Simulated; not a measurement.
# YN: elastic constants

Aim: for YN, tighten the relaxation for response calculations and get the elastic tensor.

Computed with an electronic-structure code (DFT PBE, scalar-relativistic, plane waves, PAW, unless a step's input says otherwise).

**Measured values to compare with.**

A printed reference work (data compilation) reports, for a bulk crystal of YN at 296.15 K: lattice constant a 4.877 Å.

How close the calculation comes is told at the end.

## (1) The starting structure

Symmetry: Fm-3m, No. 225, cubic system. Conventional cell: a = 4.906 Å, b = 4.906 Å, c = 4.906 Å, α = 90.00°, β = 90.00°, γ = 90.00°. Y (site symmetry m-3m) is surrounded by 6 N at 2.45 Å. Around N (site symmetry m-3m) lie 6 Y at 2.45 Å.

As a file:

```xyz
2
Lattice="0.0000 2.4529 2.4529 2.4529 0.0000 2.4529 2.4529 2.4529 0.0000" Properties=species:S:1:pos:R:3 pbc="T T T"
Y     0.0000    0.0000    0.0000
N     2.4529    2.4529    2.4529
```

This cell was relaxed beforehand with the same method: volume 14.76 Å³/atom, gap on the mesh 0.21 eV.

## (2) A stricter relaxation

Response runs need a geometry at rest under their own mesh and occupations; hence this stricter relaxation.

Input file input.yaml:

```yaml
crystal:
  lattice:
    - [0.0, 2.4529315384, 2.4529315384]
    - [2.4529315384, 0.0, 2.4529315384]
    - [2.4529315384, 2.4529315384, 0.0]
  atoms:
    - { symbol: "Y", position: [0.0, 0.0, 0.0] }
    - { symbol: "N", position: [0.5, 0.5, 0.5] }
basis:
  ecutwfc: 420
kpoints:
  mp_grid: { grid: [12, 12, 12] }
hamiltonian:
  xc: pbe
scf:
  occupations: { method: gaussian, width: 0.01 }
output:
  forces: true
  stress: true
  eigenvalues: true
relax:
  adjacent_minimum: "off"
  f_tol: 0.001
  max_steps: 60
  cell: { stress_tol: 0.01 }
```

Command:

```sh
> dft run input.yaml --threads 1 --pin off --max-ram 2560MiB --backend cpu --events-out ev --progress --plain --runs-dir out
```

Standard output, cut to the lines that bear on the results:

```text
Warning: RAYON_NUM_THREADS=1 ignored (pool sized by the plan → 1); use --threads N
[...]
Pseudopotentials: kind: paw
Pseudopotential: Y, paw, valence charge 11, recommended cutoff 420 eV (normal), Y.paw
Pseudopotential: N, paw, valence charge 5, recommended cutoff 420 eV (normal), N.paw
Functional definition: PBE
[...]
Crystal: 2 atoms, lattice volume = 29.518 Å³
Basis set: ecut = 420 eV, 561 PW (Γ), exchange–correlation on 48×48×48 points (8 copies of the dense FFT grid, shifted against one another)
Bands: 12, of which v1, the nominal top of the filled ones, is band 8 counted from 1 (7 counted from 0)
Symmetry: 48 space group operations
Space group: Fm-3m (ITA 225), of the structure as read, at distance tolerance 3.1e-5 Å
k-points: 72 of 1728
[...]
SCF iter   1: F=—  HF=-4236.081053 eV  |F-HF|=—  |Δ(HF+E_count)|=         —  Δρ=4.68e-4  dr2=3.32e-5  ethr=1.77e-3  ⟨swp⟩=6.0  Hψ=4642  notcnv=0
[...]
relax step   1: F+E_penalty+E_count = -4236.08096097 eV  Δ(F+E_penalty+E_count) = +0.000e0 eV  max|allowed force component| = 9.105e-30 eV/Å  Δτ_max = 0.0000 Å  P = +0.001 GPa  Ω = 29.518 Å³  (6 SCF iters, dr2 threshold 1.00e-7 eV, accepted)
[...]
relax step   2: F+E_penalty+E_count = -4236.08096097 eV  Δ(F+E_penalty+E_count) = -9.095e-12 eV  max|allowed force component| = 1.154e-29 eV/Å  Δτ_max = 0.0000 Å  P = +0.001 GPa  Ω = 29.518 Å³  stress off target by 9.75e-4 GPa  SCF on the basis re-selected at this cell (its energy is not [...]
SCF converged after 9 iterations
Free energy (F): -4236.080961 eV
[...]
E sigma→0 (E₀):  -4236.080961 eV
Fermi energy:    11.930919 eV
[...]
--- Forces (eV/Å), atoms counted from 1 ---
  atom   1  Y     -0.00000000     0.00000000     0.00000000
  atom   2  N      0.00000000    -0.00000000    -0.00000000
[...]
--- Stress (GPa, compression-positive) ---
        0.000975      -0.000000      -0.000000
       -0.000000       0.000975       0.000000
       -0.000000       0.000000       0.000975
  P = ⅓ Tr σ = 0.0010 GPa (0.010 kbar)
--- Band table (eV; the first three rows and the last of 72) ---
  k-point 0: bands = ["-29.0146", "-8.6767", "-8.6767", "-8.6767", "-1.0378", "11.8254", "11.8254", "11.8254", "14.9558", "14.9558", "14.9558", "15.9020"]
[...]
--- Relaxed structure (1 steps of the walk, 1 accepted, 1 SCFs on fresh bases) ---
  F+E_penalty+E_count = -4236.08096097 eV   max|allowed force component| = 1.154e-29 eV/Å   (the final SCF, on the basis selected at the relaxed cell)
  cell:  # Å, volume = 29.5180 Å³
    - [0.0, 2.4529315384, 2.4529315384]
    - [2.4529315384, 0.0, 2.4529315384]
    - [2.4529315384, 2.4529315384, 0.0]
  atoms:
    - { symbol: Y, position: [0.0, 0.0, 0.0] }
    - { symbol: N, position: [0.5, 0.5, 0.5] }
```

Run time: 17 s. Hardware: 1 thread of AMD EPYC, shared host; peak memory 0.37 GiB.

The steps of the relaxation:

| step | E - E(step 1) (eV/cell) | largest force component (eV/Å) | pressure (GPa) | volume (Å³) |
| --- | --- | --- | --- | --- |
| 1 | 0.0000 | 0.0000 | 0.00 | 29.52 |
| 2 | 0.0000 | 0.0000 | 0.00 | 29.52 |

Step 1 is the start. Step 2 repeats the geometry before it on a plane-wave basis chosen anew for that cell, so its energy is not comparable with the rows above.

Lengths and angles in the start's conventional setting:

|  | before | after | change |
| --- | --- | --- | --- |
| a (Å) | 4.906 | 4.906 | 0.0 % |
| b (Å) | 4.906 | 4.906 | 0.0 % |
| c (Å) | 4.906 | 4.906 | 0.0 % |
| volume (Å³/atom) | 14.76 | 14.76 | 0.0 % |
| shortest distance (Å) | 2.453 | 2.453 | 0.0 % |
| space group (0.01 Å) | Fm-3m | Fm-3m | same |

The run keeps the 48 symmetry operations of the start, so it could not have lowered the symmetry.

## (3) Strained cells: the elastic tensor

input.yaml, as its differences from that of step 2:

```diff
@@ -20,6 +20,3 @@
   eigenvalues: true
-relax:
-  adjacent_minimum: "off"
-  f_tol: 0.001
-  max_steps: 60
-  cell: { stress_tol: 0.01 }
+elastic:
+  mode: relaxed_ion
```

Command:

```sh
> dft run input.yaml --threads 1 --pin off --max-ram 2560MiB --backend cpu --events-out ev --progress --plain --runs-dir out
```

Standard output:

```text
Warning: RAYON_NUM_THREADS=1 ignored (pool sized by the plan → 1); use --threads N
Engine: dft, x86_64-unknown-linux-gnu
[... 4 set-up lines as earlier in the session ...]
  parameter kappa = 0.804
  parameter beta = 0.06672455060314922
  exchange = pbe_x(kappa = kappa, mu = beta*pi^2/3)
  correlation = pbe_c(beta = beta)
Crystal: 2 atoms, lattice volume = 29.518 Å³
Basis set: ecut = 420 eV, 561 PW (Γ), exchange–correlation on 48×48×48 points (8 copies of the dense FFT grid, shifted against one another)
Bands: 12, of which v1, the nominal top of the filled ones, is band 8 counted from 1 (7 counted from 0)
[... 2 set-up lines as earlier in the session ...]
k-points: 72 of 1728
Non-local potential: Y, projectors of the file, l = 0: 3, l = 1: 2, l = 2: 2, l = 3: 1
Non-local potential: N, projectors of the file, l = 0: 2, l = 1: 2, l = 2: 1
PAW form: soft (Blöchl's): semilocal exchange-correlation on the pseudo side does not see the compensation charge
PAW one-centre angular grid: Y, 590 points (default); XC on 64 Gauss nodes
PAW one-centre angular grid: N, 110 points (default); XC on 64 Gauss nodes
Initial density: superposition of atomic densities (neutral atoms: chi_scale 0, normalization atom), corrected by the library's trained network
Initial wavefunctions: pseudopotential atomic-orbital guess
Functional: x = pbe(κ = 0.804, μ = 0.2195149727645171), c = pbe(β = 0.06672455060314922)
SCF iter   1: F=—  HF=-4236.081053 eV  |F-HF|=—  |Δ(HF+E_count)|=         —  Δρ=4.68e-4  dr2=3.32e-5  ethr=1.77e-3  ⟨swp⟩=6.0  Hψ=4642  notcnv=0
preconditioner: auto → none  [insulator: Δε(μ)=0.210 eV  Ē_g=16.951 eV  σ=0.010 eV  W_gap=1.00  n_scr=8 (ndim 8)  ℏωp=25.6 eV  f_vac=0.000  D(μ)=0.00/eV (n_scr^D=0)  ε∞_Penn≈3.3]
SCF iter   2: F=—  HF=-4236.080940 eV  |F-HF|=—  |Δ(HF+E_count)|=   1.13e-4  Δρ=2.01e-4  dr2=4.05e-6  ethr=2.08e-7  ⟨swp⟩=2.9  Hψ=2489  notcnv=0
SCF iter   3: F=—  HF=-4236.080953 eV  |F-HF|=—  |Δ(HF+E_count)|=   1.27e-5  Δρ=1.10e-4  dr2=9.61e-7  ethr=2.53e-8  ⟨swp⟩=2.4  Hψ=1392  notcnv=0
SCF iter   4: F=—  HF=-4236.080961 eV  |F-HF|=—  |Δ(HF+E_count)|=   8.16e-6  Δρ=9.41e-6  dr2=1.75e-8  ethr=6.01e-9  ⟨swp⟩=2.0  Hψ=1368  notcnv=0
SCF iter   5: F=—  HF=-4236.080961 eV  |F-HF|=—  |Δ(HF+E_count)|=   3.19e-9  Δρ=4.10e-6  dr2=3.13e-9  ethr=1.10e-10  ⟨swp⟩=2.3  Hψ=1419  notcnv=0
SCF iter   6: F=—  HF=-4236.080961 eV  |F-HF|=—  |Δ(HF+E_count)|=  9.14e-10  Δρ=2.45e-7  dr2=1.44e-11  ethr=1.95e-11  ⟨swp⟩=2.0  Hψ=1358  notcnv=0
SCF iter   7: F=-4236.080961 eV  HF=-4236.080961 eV  |F-HF|=1.82e-12  |Δ(HF+E_count)|=  1.82e-12  Δρ=2.73e-8  dr2=7.86e-14  ethr=1.00e-12  ⟨swp⟩=3.0  Hψ=3429  notcnv=0
SCF 1 converged in 7 iterations: F = -4236.080961 eV  dr2 = 7.86e-14
Crystal: 2 atoms, lattice volume = 29.400 Å³
Basis set: ecut = 420 eV, 553 PW (Γ), exchange–correlation on 48×48×48 points (8 copies of the dense FFT grid, shifted against one another)
Symmetry: 16 space group operations
k-points: 163 of 1728
Initial density: handed on by an earlier stage of this run
Initial wavefunctions: those handed on with the density
iter 1 solved again at ethr=7.65e-7 eV; its pass at ethr=3.10e-3 eV (dr2=1.22e-4 eV) is discarded
SCF iter   1: F=—  HF=-4236.080526 eV  |F-HF|=—  |Δ(HF+E_count)|=         —  Δρ=7.86e-4  dr2=1.50e-4  ethr=7.65e-7  ⟨swp⟩=2.0  Hψ=14148  notcnv=0
preconditioner: auto → none  [insulator: Δε(μ)=0.198 eV  Ē_g=16.970 eV  σ=0.010 eV  W_gap=1.00  n_scr=8 (ndim 8)  ℏωp=25.6 eV  f_vac=0.000  D(μ)=0.00/eV (n_scr^D=0)  ε∞_Penn≈3.3]
SCF iter   2: F=—  HF=-4236.080485 eV  |F-HF|=—  |Δ(HF+E_count)|=   4.11e-5  Δρ=2.60e-4  dr2=1.39e-5  ethr=7.65e-7  ⟨swp⟩=2.3  Hψ=2487  notcnv=0
SCF iter   3: F=—  HF=-4236.080476 eV  |F-HF|=—  |Δ(HF+E_count)|=   8.42e-6  Δρ=3.27e-5  dr2=2.03e-7  ethr=8.68e-8  ⟨swp⟩=2.7  Hψ=2765  notcnv=0
SCF iter   4: F=—  HF=-4236.080476 eV  |F-HF|=—  |Δ(HF+E_count)|=   6.88e-7  Δρ=6.09e-6  dr2=3.94e-9  ethr=1.27e-9  ⟨swp⟩=2.5  Hψ=2904  notcnv=0
SCF iter   5: F=—  HF=-4236.080476 eV  |F-HF|=—  |Δ(HF+E_count)|=   2.61e-9  Δρ=7.13e-7  dr2=7.59e-11  ethr=2.46e-11  ⟨swp⟩=2.5  Hψ=3288  notcnv=0
SCF iter   6: F=—  HF=-4236.080476 eV  |F-HF|=—  |Δ(HF+E_count)|=  3.64e-12  Δρ=1.42e-7  dr2=2.35e-12  ethr=4.74e-13 (applied; sched 1.00e-12)  ⟨swp⟩=2.5  Hψ=3194  notcnv=0
SCF iter   7: F=-4236.080476 eV  HF=-4236.080476 eV  |F-HF|=1.82e-12  |Δ(HF+E_count)|=    0.00e0  Δρ=1.41e-8  dr2=3.48e-14  ethr=1.00e-12  ⟨swp⟩=4.3  Hψ=6451  notcnv=0
SCF 2 converged in 7 iterations: F = -4236.080476 eV  dr2 = 3.48e-14
Crystal: 2 atoms, lattice volume = 29.636 Å³
iter 1 solved again at ethr=3.70e-10 eV; its pass at ethr=3.10e-3 eV (dr2=5.92e-8 eV) is discarded
SCF iter   1: F=—  HF=-4236.080507 eV  |F-HF|=—  |Δ(HF+E_count)|=         —  Δρ=1.80e-5  dr2=8.06e-8  ethr=3.70e-10  ⟨swp⟩=3.0  Hψ=14550  notcnv=0
preconditioner: auto → none  [insulator: Δε(μ)=0.209 eV  Ē_g=16.935 eV  σ=0.010 eV  W_gap=1.00  n_scr=8 (ndim 8)  ℏωp=25.5 eV  f_vac=0.000  D(μ)=0.00/eV (n_scr^D=0)  ε∞_Penn≈3.3]
SCF iter   2: F=—  HF=-4236.080502 eV  |F-HF|=—  |Δ(HF+E_count)|=   4.57e-6  Δρ=5.75e-6  dr2=5.29e-9  ethr=3.70e-10  ⟨swp⟩=2.0  Hψ=2473  notcnv=0
SCF iter   3: F=—  HF=-4236.080502 eV  |F-HF|=—  |Δ(HF+E_count)|=   4.39e-9  Δρ=1.20e-6  dr2=1.09e-10  ethr=3.31e-11  ⟨swp⟩=2.3  Hψ=2409  notcnv=0
SCF iter   4: F=—  HF=-4236.080502 eV  |F-HF|=—  |Δ(HF+E_count)|=  4.84e-10  Δρ=1.76e-7  dr2=1.86e-12  ethr=6.83e-13 (applied; sched 1.00e-12)  ⟨swp⟩=2.4  Hψ=2857  notcnv=0
SCF iter   5: F=-4236.080502 eV  HF=-4236.080502 eV  |F-HF|=0.00e0  |Δ(HF+E_count)|=  1.09e-11  Δρ=2.52e-8  dr2=8.37e-14  ethr=1.00e-12  ⟨swp⟩=4.0  Hψ=6446  notcnv=0
SCF 3 converged in 5 iterations: F = -4236.080502 eV  dr2 = 8.37e-14
Crystal: 2 atoms, lattice volume = 29.577 Å³
SCF iter   1: F=—  HF=-4236.080833 eV  |F-HF|=—  |Δ(HF+E_count)|=         —  Δρ=1.67e-6  dr2=1.06e-10  ethr=1.00e-12  ⟨swp⟩=10.4  Hψ=16990  notcnv=0
preconditioner: auto → none  [insulator: Δε(μ)=0.210 eV  Ē_g=16.944 eV  σ=0.010 eV  W_gap=1.00  n_scr=8 (ndim 8)  ℏωp=25.5 eV  f_vac=0.000  D(μ)=0.00/eV (n_scr^D=0)  ε∞_Penn≈3.3]
SCF iter   2: F=—  HF=-4236.080833 eV  |F-HF|=—  |Δ(HF+E_count)|=  5.92e-10  Δρ=8.10e-7  dr2=1.88e-11  ethr=6.64e-13 (applied; sched 1.00e-12)  ⟨swp⟩=2.5  Hψ=3858  notcnv=0
SCF iter   3: F=—  HF=-4236.080833 eV  |F-HF|=—  |Δ(HF+E_count)|=  2.04e-10  Δρ=1.13e-7  dr2=4.27e-13  ethr=1.17e-13 (applied; sched 1.00e-12)  ⟨swp⟩=2.0  Hψ=2634  notcnv=0
SCF iter   4: F=-4236.080833 eV  HF=-4236.080833 eV  |F-HF|=0.00e0  |Δ(HF+E_count)|=  4.55e-12  Δρ=9.43e-9  dr2=8.13e-15  ethr=1.00e-12  ⟨swp⟩=4.0  Hψ=6313  notcnv=0
SCF 4 converged in 4 iterations: F = -4236.080833 eV  dr2 = 8.13e-15
Crystal: 2 atoms, lattice volume = 29.459 Å³
SCF iter   1: F=—  HF=-4236.080841 eV  |F-HF|=—  |Δ(HF+E_count)|=         —  Δρ=1.47e-6  dr2=2.36e-11  ethr=1.00e-12  ⟨swp⟩=10.6  Hψ=17132  notcnv=0
preconditioner: auto → none  [insulator: Δε(μ)=0.198 eV  Ē_g=16.960 eV  σ=0.010 eV  W_gap=1.00  n_scr=8 (ndim 8)  ℏωp=25.6 eV  f_vac=0.000  D(μ)=0.00/eV (n_scr^D=0)  ε∞_Penn≈3.3]
SCF iter   2: F=—  HF=-4236.080841 eV  |F-HF|=—  |Δ(HF+E_count)|=   2.50e-9  Δρ=7.35e-7  dr2=5.84e-12  ethr=1.48e-13 (applied; sched 1.00e-12)  ⟨swp⟩=2.3  Hψ=4338  notcnv=0
SCF iter   3: F=-4236.080841 eV  HF=-4236.080841 eV  |F-HF|=9.09e-13  |Δ(HF+E_count)|=  8.36e-10  Δρ=1.28e-8  dr2=1.39e-14  ethr=1.00e-12  ⟨swp⟩=3.0  Hψ=7638  notcnv=0
SCF 5 converged in 3 iterations: F = -4236.080841 eV  dr2 = 1.39e-14
Symmetry: 8 space group operations
k-points: 280 of 1728
iter 1 solved again at ethr=3.97e-8 eV; its pass at ethr=3.10e-3 eV (dr2=6.35e-6 eV) is discarded
SCF iter   1: F=—  HF=-4236.080770 eV  |F-HF|=—  |Δ(HF+E_count)|=         —  Δρ=1.52e-4  dr2=3.43e-6  ethr=3.97e-8  ⟨swp⟩=3.3  Hψ=26141  notcnv=0
preconditioner: auto → none  [insulator: Δε(μ)=0.202 eV  Ē_g=16.952 eV  σ=0.010 eV  W_gap=1.00  n_scr=8 (ndim 8)  ℏωp=25.6 eV  f_vac=0.000  D(μ)=0.00/eV (n_scr^D=0)  ε∞_Penn≈3.3]
SCF iter   2: F=—  HF=-4236.080768 eV  |F-HF|=—  |Δ(HF+E_count)|=   2.77e-6  Δρ=7.64e-5  dr2=8.77e-7  ethr=2.15e-8  ⟨swp⟩=1.0  Hψ=3360  notcnv=0
SCF iter   3: F=—  HF=-4236.080768 eV  |F-HF|=—  |Δ(HF+E_count)|=   5.28e-7  Δρ=3.20e-6  dr2=1.22e-9  ethr=5.48e-9  ⟨swp⟩=2.7  Hψ=5373  notcnv=0
SCF iter   4: F=—  HF=-4236.080768 eV  |F-HF|=—  |Δ(HF+E_count)|=   1.17e-9  Δρ=3.39e-7  dr2=1.37e-11  ethr=7.60e-12  ⟨swp⟩=2.8  Hψ=5428  notcnv=0
SCF iter   5: F=—  HF=-4236.080768 eV  |F-HF|=—  |Δ(HF+E_count)|=  2.55e-11  Δρ=5.38e-8  dr2=2.89e-13  ethr=8.56e-14 (applied; sched 1.00e-12)  ⟨swp⟩=2.0  Hψ=5260  notcnv=0
SCF iter   6: F=-4236.080768 eV  HF=-4236.080768 eV  |F-HF|=0.00e0  |Δ(HF+E_count)|=  9.09e-13  Δρ=7.51e-9  dr2=8.19e-15  ethr=1.00e-12  ⟨swp⟩=4.0  Hψ=10915  notcnv=0
SCF 6 converged in 6 iterations: F = -4236.080768 eV  dr2 = 8.19e-15
iter 1 solved again at ethr=4.31e-11 eV; its pass at ethr=3.10e-3 eV (dr2=6.90e-9 eV) is discarded
SCF iter   1: F=—  HF=-4236.080772 eV  |F-HF|=—  |Δ(HF+E_count)|=         —  Δρ=4.28e-6  dr2=4.47e-9  ethr=4.31e-11  ⟨swp⟩=2.7  Hψ=25043  notcnv=0
SCF iter   2: F=—  HF=-4236.080768 eV  |F-HF|=—  |Δ(HF+E_count)|=   4.34e-6  Δρ=1.52e-6  dr2=3.06e-10  ethr=2.79e-11  ⟨swp⟩=2.0  Hψ=5320  notcnv=0
SCF iter   3: F=—  HF=-4236.080768 eV  |F-HF|=—  |Δ(HF+E_count)|=  3.38e-10  Δρ=4.40e-7  dr2=1.24e-11  ethr=1.92e-12  ⟨swp⟩=2.0  Hψ=4272  notcnv=0
SCF iter   4: F=—  HF=-4236.080768 eV  |F-HF|=—  |Δ(HF+E_count)|=  4.27e-11  Δρ=6.62e-8  dr2=7.81e-13  ethr=7.72e-14 (applied; sched 1.00e-12)  ⟨swp⟩=2.6  Hψ=5471  notcnv=0
SCF iter   5: F=-4236.080768 eV  HF=-4236.080768 eV  |F-HF|=1.82e-12  |Δ(HF+E_count)|=  9.09e-13  Δρ=1.28e-8  dr2=1.62e-14  ethr=1.00e-12  ⟨swp⟩=4.0  Hψ=10211  notcnv=0
SCF 7 converged in 5 iterations: F = -4236.080768 eV  dr2 = 1.62e-14
SCF iter   1: F=—  HF=-4236.080913 eV  |F-HF|=—  |Δ(HF+E_count)|=         —  Δρ=9.06e-7  dr2=2.04e-11  ethr=1.00e-12  ⟨swp⟩=9.8  Hψ=28079  notcnv=0
preconditioner: auto → none  [insulator: Δε(μ)=0.207 eV  Ē_g=16.952 eV  σ=0.010 eV  W_gap=1.00  n_scr=8 (ndim 8)  ℏωp=25.6 eV  f_vac=0.000  D(μ)=0.00/eV (n_scr^D=0)  ε∞_Penn≈3.3]
SCF iter   2: F=—  HF=-4236.080913 eV  |F-HF|=—  |Δ(HF+E_count)|=  2.38e-10  Δρ=4.59e-7  dr2=5.10e-12  ethr=1.28e-13 (applied; sched 1.00e-12)  ⟨swp⟩=2.0  Hψ=6653  notcnv=0
SCF iter   3: F=-4236.080913 eV  HF=-4236.080913 eV  |F-HF|=9.09e-13  |Δ(HF+E_count)|=  8.46e-11  Δρ=1.23e-8  dr2=1.53e-14  ethr=1.00e-12  ⟨swp⟩=3.0  Hψ=13582  notcnv=0
SCF 8 converged in 3 iterations: F = -4236.080913 eV  dr2 = 1.53e-14
SCF iter   1: F=—  HF=-4236.080913 eV  |F-HF|=—  |Δ(HF+E_count)|=         —  Δρ=9.06e-7  dr2=2.04e-11  ethr=1.00e-12  ⟨swp⟩=9.8  Hψ=28308  notcnv=0
SCF iter   2: F=—  HF=-4236.080913 eV  |F-HF|=—  |Δ(HF+E_count)|=  2.35e-10  Δρ=4.59e-7  dr2=5.09e-12  ethr=1.28e-13 (applied; sched 1.00e-12)  ⟨swp⟩=2.0  Hψ=6683  notcnv=0
SCF iter   3: F=-4236.080913 eV  HF=-4236.080913 eV  |F-HF|=9.09e-13  |Δ(HF+E_count)|=  8.46e-11  Δρ=1.26e-8  dr2=1.67e-14  ethr=1.00e-12  ⟨swp⟩=3.0  Hψ=13571  notcnv=0
SCF 9 converged in 3 iterations: F = -4236.080913 eV  dr2 = 1.67e-14
SCF converged after 7 iterations
Free energy (F): -4236.080961 eV
Harris-Foulkes:  -4236.080961 eV  (|F-HF|=1.82e-12)
Internal energy: -4236.080961 eV  (E = F + TS)
E sigma→0 (E₀):  -4236.080961 eV
Fermi energy:    11.930919 eV
--- Per-component energies (eV) ---
  E_band       = -52.512123
  E_kinetic    = 436.831548
  E_local      = -609.265698  (includes V_loc(G=0)·N_el)
  E_nonlocal   = 94.706307
  E_hartree    = 187.588364
  E_xc         = -235.540855
  E_vxc        = -278.261359  (∫ρ·V_xc dr)
  E_paw        = -2952.085568  (= ΣΔE_a)
  E_vpaw       = -71.699745  (= ΣTr[D̂ρ^β])
  E_aug_tail   = 0.000096  (compensation charges beyond the density's cutoff)
  E_ewald      = -1158.315155
  E_smearing   = -0.000000  (= −TS)
  E_closure    = -0.000000  (closes the sum)
  Σ components = -4236.080961   (vs F -4236.080961, Δ=0.00e0)
--- Forces (eV/Å), atoms counted from 1 ---
  atom   1  Y     -0.00000000     0.00000000     0.00000000
  atom   2  N      0.00000000    -0.00000000    -0.00000000
  max |Σ_I F_I| component: 1.83e-29 eV/Å
--- Stress (GPa, compression-positive) ---
        0.000975      -0.000000       0.000000
        0.000000       0.000975       0.000000
        0.000000      -0.000000       0.000975
  P = ⅓ Tr σ = 0.0010 GPa (0.010 kbar)
--- Band table (eV; the first three rows and the last of 72) ---
  k-point 0: bands = ["-29.0146", "-8.6767", "-8.6767", "-8.6767", "-1.0378", "11.8254", "11.8254", "11.8254", "14.9558", "14.9558", "14.9558", "15.9020"]
  k-point 1: bands = ["-29.0071", "-8.7604", "-8.6822", "-8.6822", "-0.9205", "11.3739", "11.5842", "11.5842", "15.0113", "15.1265", "15.1265", "16.3166"]
  k-point 2: bands = ["-28.9864", "-8.9790", "-8.6973", "-8.6973", "-0.6058", "10.4227", "11.0467", "11.0467", "15.1471", "15.5898", "15.5898", "17.2675"]
  k-point 71: bands = ["-28.8634", "-9.2490", "-9.2490", "-9.0721", "-0.1467", "9.6999", "10.2795", "10.2795", "15.8061", "15.8061", "19.0377", "19.6723"]
--- Elastic constants: 2 strain directions × 4 members + reference (group order 48) ---
  dense FFT box of the reference and of every strained cell: 24×24×24
  strains applied: 11, 23; error gains: componentwise 1.00 (the most a stress slope's error grows in a printed constant), spectral 1.73 (1 for all six strains in a standard setting)
  C = ∂σ_k/∂η_j (tension-positive GPa; Voigt order 11 22 33 23 13 12):
       313.955     82.168     82.168      0.000     -0.000     -0.000
        82.168    313.955     82.168     -0.000      0.000      0.000
        82.168     82.168    313.955     -0.000      0.000      0.000
        -0.000      0.000      0.000    124.204     -0.000     -0.000
         0.000     -0.000     -0.000      0.000    124.204      0.000
        -0.000      0.000     -0.000     -0.000     -0.000    124.204
  reference stress σ⁰ (GPa):     -0.001     -0.001     -0.001      0.000     -0.000     -0.000
  C* (energy form; C + prestress term) asymmetry max|C*_kj − C*_jk| = 1.421e-14 GPa — a small one proves nothing (zero by symmetry where the batch's group is 432, −43m or m−3m); a large one is finite-difference/SCF noise where every solve meets its electron count
  moduli (Voigt/Reuss/Hill, GPa): K = 159.43/159.43/159.43   G = 120.88/120.74/120.81   E = 289.35   ν = 0.198
  mechanically stable: yes (min eigenvalue of sym C = 124.20 GPa)
  strain η (Voigt 11):  stress-route row diagonal C_11 = 313.96 GPa, energy-path curvature d²(F+E_count+ΔE)/dδ²/Ω₀ = 314.18 GPa
    cells at ±δ against ±2δ: C11 313.94 and 313.91 GPa, apart by 0.01 % of the column's largest entry
         δ    σ_11 (GPa)             F (eV)   n_scf  n_hpsi   n_pw
    -4.000e-3      -1.2878       -4236.0804755       7   37265    588   relax 0 steps, max|allowed force component| 9.86e-31 eV/Å
    -2.000e-3      -0.6365       -4236.0808412       3   31124    588   relax 0 steps, max|allowed force component| 2.37e-30 eV/Å
     2.000e-3       0.6192       -4236.0808325       4   31807    590   relax 0 steps, max|allowed force component| 1.08e-30 eV/Å
     4.000e-3       1.2235       -4236.0805022       5   30759    594   relax 0 steps, max|allowed force component| 2.47e-31 eV/Å
  strain η (Voigt 23):  stress-route row diagonal C_44 = 124.20 GPa, energy-path curvature d²(F+E_count+ΔE)/dδ²/Ω₀ = 124.57 GPa
    cells at ±δ against ±2δ: C44 124.19 and 124.16 GPa, apart by 0.03 % of the column's largest entry
         δ    σ_23 (GPa)             F (eV)   n_scf  n_hpsi   n_pw
    -4.000e-3      -0.4966       -4236.0807681       6   59955    589   relax 0 steps, max|allowed force component| 1.06e-29 eV/Å
    -2.000e-3      -0.2484       -4236.0809134       3   52046    589   relax 0 steps, max|allowed force component| 2.45e-29 eV/Å
     2.000e-3       0.2484       -4236.0809134       3   51804    589   relax 0 steps, max|allowed force component| 5.32e-30 eV/Å
     4.000e-3       0.4966       -4236.0807681       5   53787    589   relax 0 steps, max|allowed force component| 2.60e-29 eV/Å
```

Wall time 2.6 min (1 thread of AMD EPYC, shared host); peak memory 0.42 GiB.

Derived from the tensor and the density, 5.789 g/cm³, with v_l = √((B+4G/3)/ρ), v_t = √(G/ρ), v_m = [(2/v_t³+1/v_l³)/3]^(−1/3) and Θ = (ħ/k_B)·v_m·(6π²n/V)^(1/3):

| quantity | value |
| --- | --- |
| bulk modulus B | 159.4 GPa |
| shear modulus G | 120.8 GPa |
| B/G | 1.32 |
| universal anisotropy index | 0.01 |
| sound speeds v_l, v_t | 7441, 4568 m/s |
| Debye temperature Θ | 612 K |

## (4) Summary of results

| quantity | value |
| --- | --- |
| C11, C12, C44 (relaxed-ion) | 314, 82, 124 GPa |
| B, G, E (Hill) (relaxed-ion) | 159, 121, 289 GPa |
| Poisson ratio (relaxed-ion) | 0.20 |
| Debye temperature | 612 K |

In words: The tensor is positive definite (least eigenvalue 124 GPa), so the crystal resists every homogeneous strain. B/G = 1.32 lies under 1.75, which by Pugh's rule of thumb suggests brittle behaviour; the elastic response is close to isotropic. Measured lattice constant a of YN: 4.877 Å (296.15 K; a printed reference work (data compilation)). This calculation gives 4.906 Å (+0.6 %). That is the cell relaxed with PBE. The calculation is for a static lattice.
